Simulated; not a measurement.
# CH3F (fluoromethane): levels of theory compared

Aim: a comparison of 3 runs (HF/3-21G, HF/def2-SVP, CAM-B3LYP/def2-SVP) of CH3F (fluoromethane). 

The results are computed with an electronic-structure code.

7 further runs of the same task are left out: 1 that didn't finish, 6 set aside as unsound or not needed.

**What is known from experiment.**

The species is fluoromethane, a symmetric top of C₃ᵥ symmetry, and most of the values are compiled ones from reference works. The compiled geometry has a C–F bond of 1.383 Å, a C–H bond of 1.100 Å and an H–C–H angle of 110.6° [6]; a rounded C–F length of 139 pm is also tabulated [10]. Hard X-ray diffraction on the fluid near and above its critical point gave a C–F distance of 1.416 ± 0.008 Å, independent of density [9]. This distance, called an equilibrium one in the source, comes from a Debye-equation fit with a separate displacement parameter [9]. It exceeds the compiled 1.383 Å by 0.033 Å, about four times its stated uncertainty, and is unusually long for this molecule, so it is a poor reference for the free-molecule geometry. The rotational constant B, perpendicular to the symmetry axis, is 25536.12 MHz [8]. An older microwave value of 0.851204 cm⁻¹ [7] is about 0.07% lower on conversion; the former is preferred because it matches the well-established ground-state constant.

The C–F stretch ν₃ of the isolated monomer lies at 1048.6 cm⁻¹ in the infrared [13]. An older compiled value puts the CH₃ deformation ν₂ at 1468 cm⁻¹ [14], but this figure is closer to the degenerate deformation ν₅, which lies slightly above ν₂, so the assignment is doubtful. The electric dipole moment is given as 6.19 × 10⁻³⁰ C m [1], 1.85 D [2] and 1.858 D [3], which agree to within 0.01 D. The mean static polarisability, from the dielectric constant, is 3.30 × 10⁻⁴⁰ C² m² J⁻¹ [1].

Photoelectron spectroscopy gives an adiabatic ionisation energy of 12.54 eV and a vertical one of 13.05 eV for the 2e orbital [4]; another compilation has 12.47 eV for the first ionisation energy [5]. The vertical value is the one to set beside a calculation at the fixed geometry of the neutral molecule. Core-level binding energies from X-ray photoelectron spectroscopy are 293.6 ± 0.2 eV for C 1s and 692.4 ± 0.2 eV for F 1s [11]. The proton affinity is 598.9 kJ/mol [12], and the C–F bond strength, for dissociation into CH₃ and F, is 460 kJ/mol [10]. Relative to a static calculation, anharmonicity lowers the C–F stretch by roughly 20–30 cm⁻¹, zero-point energy lowers the bond strength by roughly 25 kJ/mol, and the dielectric polarisability includes a positive vibrational part beyond the electronic one.

The compiled ¹H NMR shifts of the methyl protons are 4.26 ppm [18], 4.3 ppm [17] and 4.5 ppm [16], and the geminal ²J(H–H) coupling is −9.6 Hz [15]; these are suited only to coarse comparison.

Sources

[1] a printed reference work, on molecular polarisabilities and hyperpolarisabilities of small molecules
[2] a printed reference work, on gas-phase electric dipole moments of small molecules
[3] a printed reference work, on permittivity and dipole moments of gases
[4] a printed reference work, on ionization energies of small gas-phase molecules
[5] a printed reference work, on gas-phase proton affinities and ionisation energies
[6] a printed reference work, on calculated and experimental geometries of small molecules
[7] a printed reference work, on microwave rotational spectroscopy of symmetric top molecules
[8] a printed reference work, on rotational energy levels of symmetric rotor molecules
[9] "The structure of fluid trifluoromethane and methylfluoride" (2000, arXiv:cond-mat/0006157)
[10] a printed reference work, on naming, properties and preparation of alkyl halides
[11] a printed reference work, on core-level binding energies of small gas molecules
[12] a printed reference work, on gas-phase proton affinities of small molecules
[13] a printed reference work, on infrared predissociation spectroscopy of size-selected molecular clusters
[14] a printed reference work, on photoelectron spectra of fluoromethanes and halogenated ethane
[15] a printed reference work, on geminal proton coupling constants in NMR spectroscopy
[16] a printed reference work, on proton NMR chemical shifts of organic groups
[17] a printed reference work, on proton NMR shifts, units and azeotrope tables
[18] a printed reference work, on proton NMR chemical shifts and substituent effects

The runs below aren't set against these values.

## Step 1: The system as given

CH3F: 5 atoms, total charge 0, spin state singlet. SMILES: `CF`. The coordinates come from a PBE0-D4/def2-TZVP relaxation.

Bond lengths: C1–F2 1.376 Å, C1–H3 1.092 Å, C1–H4 1.092 Å, C1–H5 1.092 Å. Angles: F2–C1–H3 109.1°, F2–C1–H4 109.1°, F2–C1–H5 109.1°, H3–C1–H4 109.9°, H3–C1–H5 109.9°, H4–C1–H5 109.9°.

## Step 2: Energy and gradient at HF/3-21G (run 1)

The input, run.yaml:

```yaml
basis:
  gaussian: {orbitals: 3-21G.json}
crystal:
  periodic: [false, false, false]
  atoms:
    - {symbol: C, position_ang: [-0.050700, 0.032900, 0.007800]}
    - {symbol: F, position_ang: [1.094100, -0.710500, -0.168600]}
    - {symbol: H, position_ang: [-0.918700, -0.626900, -0.058000]}
    - {symbol: H, position_ang: [-0.104800, 0.796000, -0.772000]}
    - {symbol: H, position_ang: [-0.019800, 0.508500, 0.990700]}
hamiltonian: {xc: hf}
accuracy: high
output: {forces: true, orbitals: {seedname: orbitals}}
```

The basis set 3-21G is read from a file made from the Basis Set Exchange's data (not shown).

Run with:

```
$ dft run run.yaml --threads 1 --pin off --max-ram 2610MiB --events-out events.jsonl --progress --plain --runs-dir runs
```

What it wrote:

```text
Warning: RAYON_NUM_THREADS=1 ignored (pool sized by the plan → 1); use --threads N
Functional definition: HF
  name "HF"
  exchange = exact_x
  correlation = 0
479 factors; integrals over basis functions are off by at most 8.1e-9 eV
mean field evaluation 1: about -3762.1114 eV, gradient 1.8e1 eV
mean field evaluation 2: about -3762.1015 eV, gradient 1.8e1 eV
mean field evaluation 4: about -3762.8091 eV, gradient 1.4e0 eV
mean field evaluation 8: about -3762.8156 eV, gradient 8.7e-4 eV
mean field -3762.81564264 eV, -138.2809243388 hartree, gradient 6.6e-8 eV, S^2 0.000000; 0 other end points of the search recorded, 0 dependent functions left out
the calculation of the forces begins
reference -3762.81564264 eV, -138.2809243388 hartree; 9, 9 occupied and 15, 15 virtual orbitals, 479 factors
Total energy: -3762.81564264 eV, -138.2809243388 hartree
Atom 0 at    -0.050700     0.032900     0.007800 Å, force    -1.006435     0.657394     0.154556 eV/Å
Atom 1 at     1.094100    -0.710500    -0.168600 Å, force     1.011453    -0.656788    -0.156066 eV/Å
Atom 2 at    -0.918700    -0.626900    -0.058000 Å, force     0.254214     0.383321     0.050498 eV/Å
Atom 3 at    -0.104800     0.796000    -0.772000 Å, force    -0.110202    -0.257159     0.372745 eV/Å
Atom 4 at    -0.019800     0.508500     0.990700 Å, force    -0.149030    -0.126769    -0.421734 eV/Å
Dipole moment:    -0.386026     0.250659     0.059484 e Å
```

Run time: 0.14 s. Hardware: 1 thread of Intel Xeon 6975P-C (Granite Rapids), shared host.

## Step 3: Energy and forces at HF/def2-SVP (run 2)

The input, in.yaml:

```yaml
crystal:
  periodic: [false, false, false]
  atoms:
    - symbol: C
      position_ang: [-0.050700, 0.032900, 0.007800]
    - symbol: F
      position_ang: [1.094100, -0.710500, -0.168600]
    - symbol: H
      position_ang: [-0.918700, -0.626900, -0.058000]
    - symbol: H
      position_ang: [-0.104800, 0.796000, -0.772000]
    - symbol: H
      position_ang: [-0.019800, 0.508500, 0.990700]
basis:
  gaussian:
    orbitals: def2-SVP
hamiltonian:
  xc: hf
accuracy: high
output:
  forces: true
  orbitals: {seedname: orbitals}
```

Run with:

```
$ dft run in.yaml --threads 1 --pin off --max-ram 2610MiB --events-out events.jsonl --progress --plain --runs-dir runs
```

What it wrote:

```text
Warning: RAYON_NUM_THREADS=1 ignored (pool sized by the plan → 1); use --threads N
[... 4 set-up lines as earlier in the session ...]
954 factors; integrals over basis functions are off by at most 3.3e-9 eV
mean field evaluation 1: about -3779.6488 eV, gradient 1.9e1 eV
mean field evaluation 2: about -3779.6513 eV, gradient 1.9e1 eV
mean field evaluation 4: about -3780.4552 eV, gradient 2.1e0 eV
mean field evaluation 8: about -3780.4656 eV, gradient 1.5e-4 eV
mean field -3780.46560641 eV, -138.9295485440 hartree, gradient 2.3e-8 eV, S^2 0.000000; 0 other end points of the search recorded, 0 dependent functions left out
the calculation of the forces begins
reference -3780.46560641 eV, -138.9295485440 hartree; 9, 9 occupied and 34, 34 virtual orbitals, 954 factors
Total energy: -3780.46560641 eV, -138.9295485440 hartree
Atom 0 at    -0.050700     0.032900     0.007800 Å, force     0.553295    -0.355140    -0.085813 eV/Å
Atom 1 at     1.094100    -0.710500    -0.168600 Å, force    -0.698589     0.453643     0.107438 eV/Å
Atom 2 at    -0.918700    -0.626900    -0.058000 Å, force     0.122133     0.078641     0.007156 eV/Å
Atom 3 at    -0.104800     0.796000    -0.772000 Å, force     0.017427    -0.107960     0.101801 eV/Å
Atom 4 at    -0.019800     0.508500     0.990700 Å, force     0.005734    -0.069185    -0.130583 eV/Å
Dipole moment:    -0.371222     0.241049     0.057201 e Å
```

It took 0.4 s on 1 thread of Intel Xeon 6975P-C (Granite Rapids), shared host.

## Step 4: Energy and gradient at CAM-B3LYP/def2-SVP (run 3)

The input, molecule.yaml:

```yaml
crystal:
  periodic: [false, false, false]
  atoms:
    - {symbol: C, position_ang: [-0.050700, 0.032900, 0.007800]}
    - {symbol: F, position_ang: [1.094100, -0.710500, -0.168600]}
    - {symbol: H, position_ang: [-0.918700, -0.626900, -0.058000]}
    - {symbol: H, position_ang: [-0.104800, 0.796000, -0.772000]}
    - {symbol: H, position_ang: [-0.019800, 0.508500, 0.990700]}
basis:
  gaussian: {orbitals: def2-SVP}
hamiltonian: {xc: {name: CAM-B3LYP}}
accuracy: high
output: {forces: true, orbitals: {seedname: orbitals}}
```

Run with:

```
$ dft run molecule.yaml --threads 1 --pin off --max-ram 2610MiB --events-out events.jsonl --progress --plain --runs-dir runs
```

What it wrote:

```text
Warning: RAYON_NUM_THREADS=1 ignored (pool sized by the plan → 1); use --threads N
Functional definition: CAM-B3LYP
  name "CAM-B3LYP"
  parameter alpha = 0.19
  parameter beta = 0.46
  parameter omega = 0.33/bohr
  parameter ac = 0.81
  exchange = (1 - alpha - beta)*b88_x + beta*b88_x_sr(omega) + alpha*exact_x + beta*exact_x_lr(omega)
  correlation = (1 - ac)*vwn5_c + ac*lyp_c
954 factors; integrals over basis functions are off by at most 3.3e-9 eV
211 factors; integrals over basis functions are off by at most 2.6e-9 eV
mean field evaluation 1: about -3797.1021 eV, gradient 2.3e1 eV
mean field evaluation 2: about -3797.5332 eV, gradient 2.0e1 eV
mean field evaluation 4: about -3798.1491 eV, gradient 8.9e-1 eV
mean field evaluation 8: about -3798.1485 eV, gradient 4.5e-3 eV
mean field evaluation 16: about -3798.1485 eV, gradient 5.6e-8 eV
mean field -3798.14851161 eV, -139.5793833240 hartree, gradient 8.9e-9 eV, S^2 0.000000; 0 other end points of the search recorded, 0 dependent functions left out
the calculation of the forces begins
reference -3798.14852512 eV, -139.5793838207 hartree; 9, 9 occupied and 34, 34 virtual orbitals, 954 factors
Total energy: -3798.14852512 eV, -139.5793838207 hartree
Atom 0 at    -0.050700     0.032900     0.007800 Å, force     0.654093    -0.420800    -0.101326 eV/Å
Atom 1 at     1.094100    -0.710500    -0.168600 Å, force    -0.176112     0.114357     0.026952 eV/Å
Atom 2 at    -0.918700    -0.626900    -0.058000 Å, force    -0.309844    -0.121305    -0.004675 eV/Å
Atom 3 at    -0.104800     0.796000    -0.772000 Å, force    -0.094940     0.250949    -0.190428 eV/Å
Atom 4 at    -0.019800     0.508500     0.990700 Å, force    -0.073198     0.176800     0.269478 eV/Å
Dipole moment:    -0.314211     0.204030     0.048416 e Å
```

Run time: 1.2 s. Hardware: 1 thread of Intel Xeon 6975P-C (Granite Rapids), shared host.

## Step 5: All runs side by side

```tsv
run	level	energy (Eh)	dipole moment (D)	HOMO energy (eV)	LUMO energy (eV)	wall time
1	HF/3-21G	-138.280924	2.23	-13.94	7.51	0.14 s
2	HF/def2-SVP	-138.929549	2.14	-14.34	5.07	0.4 s
3	CAM-B3LYP/def2-SVP	-139.579384	1.81	-10.99	3.11	1.2 s
```

## Step 6: What came out

```
                       quantity          value
            run 3: total energy  -139.57938 Eh
           run 3: dipole moment         1.81 D
             run 3: HOMO energy      -10.99 eV
             run 3: LUMO energy        3.11 eV
           run 3: HOMO–LUMO gap       14.10 eV
run 3: largest force on an atom     0.784 eV/Å
```

The dipole moment (its size) runs from 1.81 D (CAM-B3LYP/def2-SVP) to 2.23 D (HF/3-21G). The two ends differ in method and basis. The HOMO–LUMO gap runs from 14.10 eV (CAM-B3LYP/def2-SVP) to 21.45 eV (HF/3-21G). All runs together took 1.7 s, the longest 1.2 s.
